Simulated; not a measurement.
**Gallium, alpha-Ga (Cmce) under PBE: testing the k-point mesh**

A convergence test of the k-point mesh. The geometry was relaxed under PBE beforehand and stays fixed; 8 values are run, from 2×2×1 to 12×12×10. Wanted are the values from which on the energy stays within 10 and 1 meV/atom, and the pressure within 0.5 GPa, of the last run. Within the series other settings stay, but some runs also write fields, which adds to their time. Spin polarisation is left out.

Program: an electronic-structure code. Level of theory: DFT PBE, plane waves with PAW, scalar-relativistic. These are calculated values, not measurements.

1 further run of the same task is left out (set aside as unsound or not needed).

### Step 1. Starting point

It takes space group Cmce (No. 64, orthorhombic). The conventional cell has a = 4.622 Å, b = 7.746 Å, c = 4.546 Å, α = 90.00°, β = 90.00°, γ = 90.00°. Ga (site symmetry m) has 7 Ga at 2.53 to 2.84 Å as nearest neighbours.

Coordinates:

```cif
data_structure
_symmetry_space_group_name_H-M 'Cmce'
_symmetry_Int_Tables_number 64
_cell_length_a 4.6216
_cell_length_b 7.7458
_cell_length_c 4.5463
_cell_angle_alpha 90.000
_cell_angle_beta 90.000
_cell_angle_gamma 90.000
_cell_volume 162.75
loop_
_atom_site_label
_atom_site_type_symbol
_atom_site_symmetry_multiplicity
_atom_site_Wyckoff_symbol
_atom_site_fract_x
_atom_site_fract_y
_atom_site_fract_z
_atom_site_occupancy
Ga1 Ga 8 f 0.50000 0.65579 0.08394 1
```

### Step 2. k-mesh 2×2×1

The run at 2×2×1.

input.yaml reads:

```yaml
crystal:
  lattice:
    - [2.3107968683, -3.8729233244, 0.0]
    - [2.3107968683, 3.8729233244, 0.0]
    - [0.0, 0.0, 4.546311146]
  atoms:
    - { symbol: Ga, position: [0.8442122196, 0.1557877804, 0.0839449706] }
    - { symbol: Ga, position: [0.6557877804, 0.3442122196, 0.5839449706] }
    - { symbol: Ga, position: [0.1557877804, 0.8442122196, 0.9160550294] }
    - { symbol: Ga, position: [0.3442122196, 0.6557877804, 0.4160550294] }
hamiltonian:
  xc: pbe
  pseudopotentials:
    kind: paw
    paw:
      Ga: "pseudopotentials/Ga.paw"
basis:
  ecutwfc: 420
  fft_grid_basis: typed
kpoints:
  mp_grid: { grid: [2, 2, 1], shift: [0, 0, 0] }
magnetization:
  spin_polarized: false
scf:
  occupations: { method: fermi_dirac, width: 0.1 }
  lower_state_search: "off"
output:
  stress: true
```

Run with:

```
> dft run input.yaml --threads 1 --pin off --max-ram 3584MiB --backend cpu --events-out ev --progress --plain --runs-dir out
```

### Step 3. k-mesh 2×2×2

The run at 2×2×2.

Changes to input.yaml since step 2:

```diff
@@ -20,3 +20,3 @@
 kpoints:
-  mp_grid: { grid: [2, 2, 1], shift: [0, 0, 0] }
+  mp_grid: { grid: [2, 2, 2], shift: [0, 0, 0] }
 magnetization:
@@ -28 +28,5 @@
   stress: true
+  write_density: true
+  write_potential: true
+  elf: true
+  volumetric_format: npy
```

### Step 4. k-mesh 3×3×3

The run at 3×3×3.

Changes to input.yaml since step 3:

```diff
@@ -20,3 +20,3 @@
 kpoints:
-  mp_grid: { grid: [2, 2, 2], shift: [0, 0, 0] }
+  mp_grid: { grid: [3, 3, 3], shift: [0, 0, 0] }
 magnetization:
@@ -28,5 +28 @@
   stress: true
-  write_density: true
-  write_potential: true
-  elf: true
-  volumetric_format: npy
```

### Step 5. k-mesh 4×4×4

The run at 4×4×4.

Changes to input.yaml since step 4:

```diff
@@ -20,3 +20,3 @@
 kpoints:
-  mp_grid: { grid: [3, 3, 3], shift: [0, 0, 0] }
+  mp_grid: { grid: [4, 4, 4], shift: [0, 0, 0] }
 magnetization:
```

### Step 6. k-mesh 5×5×4

The run at 5×5×4.

Changes to input.yaml since step 5:

```diff
@@ -20,3 +20,3 @@
 kpoints:
-  mp_grid: { grid: [4, 4, 4], shift: [0, 0, 0] }
+  mp_grid: { grid: [5, 5, 4], shift: [0, 0, 0] }
 magnetization:
```

### Step 7. k-mesh 7×7×6

The run at 7×7×6.

Changes to input.yaml since step 6:

```diff
@@ -20,3 +20,3 @@
 kpoints:
-  mp_grid: { grid: [5, 5, 4], shift: [0, 0, 0] }
+  mp_grid: { grid: [7, 7, 6], shift: [0, 0, 0] }
 magnetization:
```

### Step 8. k-mesh 9×9×8

The run at 9×9×8.

Changes to input.yaml since step 7:

```diff
@@ -20,3 +20,3 @@
 kpoints:
-  mp_grid: { grid: [7, 7, 6], shift: [0, 0, 0] }
+  mp_grid: { grid: [9, 9, 8], shift: [0, 0, 0] }
 magnetization:
```

### Step 9. k-mesh 12×12×10

The run at 12×12×10.

Changes to input.yaml since step 8:

```diff
@@ -20,3 +20,3 @@
 kpoints:
-  mp_grid: { grid: [9, 9, 8], shift: [0, 0, 0] }
+  mp_grid: { grid: [12, 12, 10], shift: [0, 0, 0] }
 magnetization:
```

(Steps that only read results are left out.)

**Question.** What will these runs give? Wanted: pressure at 12×12×10.

As calculated:

| quantity | value |
| --- | --- |
| E(σ → 0) stays within 10 meV/atom of 12×12×10 | from 7×7×6 on |
| E(σ → 0) stays within 1 meV/atom | not reached before 12×12×10 |
| pressure stays within 0.5 GPa | from 3×3×3 on |
| pressure at 12×12×10 | -0.07 GPa |
| CPU time, dearest over cheapest | 38 |

In words: At 2×2×1 the energy differs by +667.3 meV/atom and the pressure by +7.7 GPa. Convergence in k is not monotonic; the energy swings about its limit. The energy has not settled to 1 meV/atom before the last mesh. A Fermi surface needs many points. The last mesh is only the yardstick of this series and isn't shown to be converged. The cell taken over is 4 % larger than the measured one (19.59 Å³/atom, COD).

**Sources of the measured values.**

The phase meant is orthorhombic α-Ga, space group $Cmce$, stable at ambient pressure up to melting near $30\,^\circ\mathrm{C}$. All values come from reference works and serve as general checks, not fine tests.

The density of the solid is given as $5.91\ \mathrm{g\,cm^{-3}}$ [9], and the specific gravity at $20\,^\circ\mathrm{C}$ as $5.91$ [10]. The compressibility, $20\times10^{-13}\ \mathrm{cm^2\,dyn^{-1}}$ [11], corresponds to a bulk modulus of $50$ GPa, somewhat below the usual value of about $57$ GPa.

The cohesive energy is $64.8\ \mathrm{kcal\,mol^{-1}}$ [6]. The atomization enthalpy at $298.15$ K, $273.6\ \mathrm{kJ\,mol^{-1}}$ [5], is higher by between $2$ and $3\ \mathrm{kJ\,mol^{-1}}$ and includes thermal terms. The enthalpy of fusion, $80.12\ \mathrm{kJ\,kg^{-1}}$ [8], tests a model of the liquid as much as one of the crystal.

The Debye temperature is $325$ K [3]. The electronic specific heat coefficient is $0.60$ [3] or, for the normal state, $0.596\ \mathrm{mJ\,mol^{-1}\,K^{-2}}$ [7], the same within rounding. The superconducting transition is put at $1.08$ K [2], $1.083$ K [3] and $1.091$ K [4]; other forms of gallium, such as β-Ga and amorphous films, have transitions several kelvin higher.

Nuclear quadrupole resonance at $4.2$ K gives a $^{69}\mathrm{Ga}$ frequency of $11.3122$ MHz [1], a coupling $e^2Qq$ of $22.5$ MHz [1] and an asymmetry parameter of $17.9\,\%$ [1]. For spin $3/2$ the frequency follows from the other two, so these are not three independent tests. A computed field gradient must first be converted with the nuclear quadrupole moment, and only its magnitude compared.

The Ga $3d$ binding energy from X-ray photoemission is $18.5$ eV [12], on an older energy calibration. It is an electron removal energy, which a Kohn–Sham eigenvalue does not strictly represent.

Relative to a static calculation, zero-point motion lowers the cohesive energy by roughly $3\ \mathrm{kJ\,mol^{-1}}$, thermal expansion lowers the room-temperature density by roughly $1\,\%$, and electron–phonon coupling raises the electronic specific heat above its band value.

Sources

[1] a printed reference work, on nuclear quadrupole resonance data for metal compounds
[2] a printed reference work, on disorder dependence of superconducting transition temperatures
[3] a printed reference work, on magnetic transitions and superconducting properties of elements
[4] a printed reference work, on superconducting critical temperatures of elements and compounds
[5] a printed reference work, on atomization energies and heats of formation in teaching
[6] a printed reference work, on crystal bonding, cohesive energies and elasticity of elements
[7] a printed reference work, on thermodynamics and critical parameters of elemental superconductors
[8] a printed reference work, on heat storage materials for electronics cooling
[9] a printed reference work, on physical properties of inorganic compounds, iron to mercury
[10] a printed reference work, on cast iron grades and physical properties of metals
[11] a printed reference work, on pseudopotential theory of cohesion in simple metals
[12] a printed reference work, on photoelectron spectroscopy chemical shifts of metals and oxides
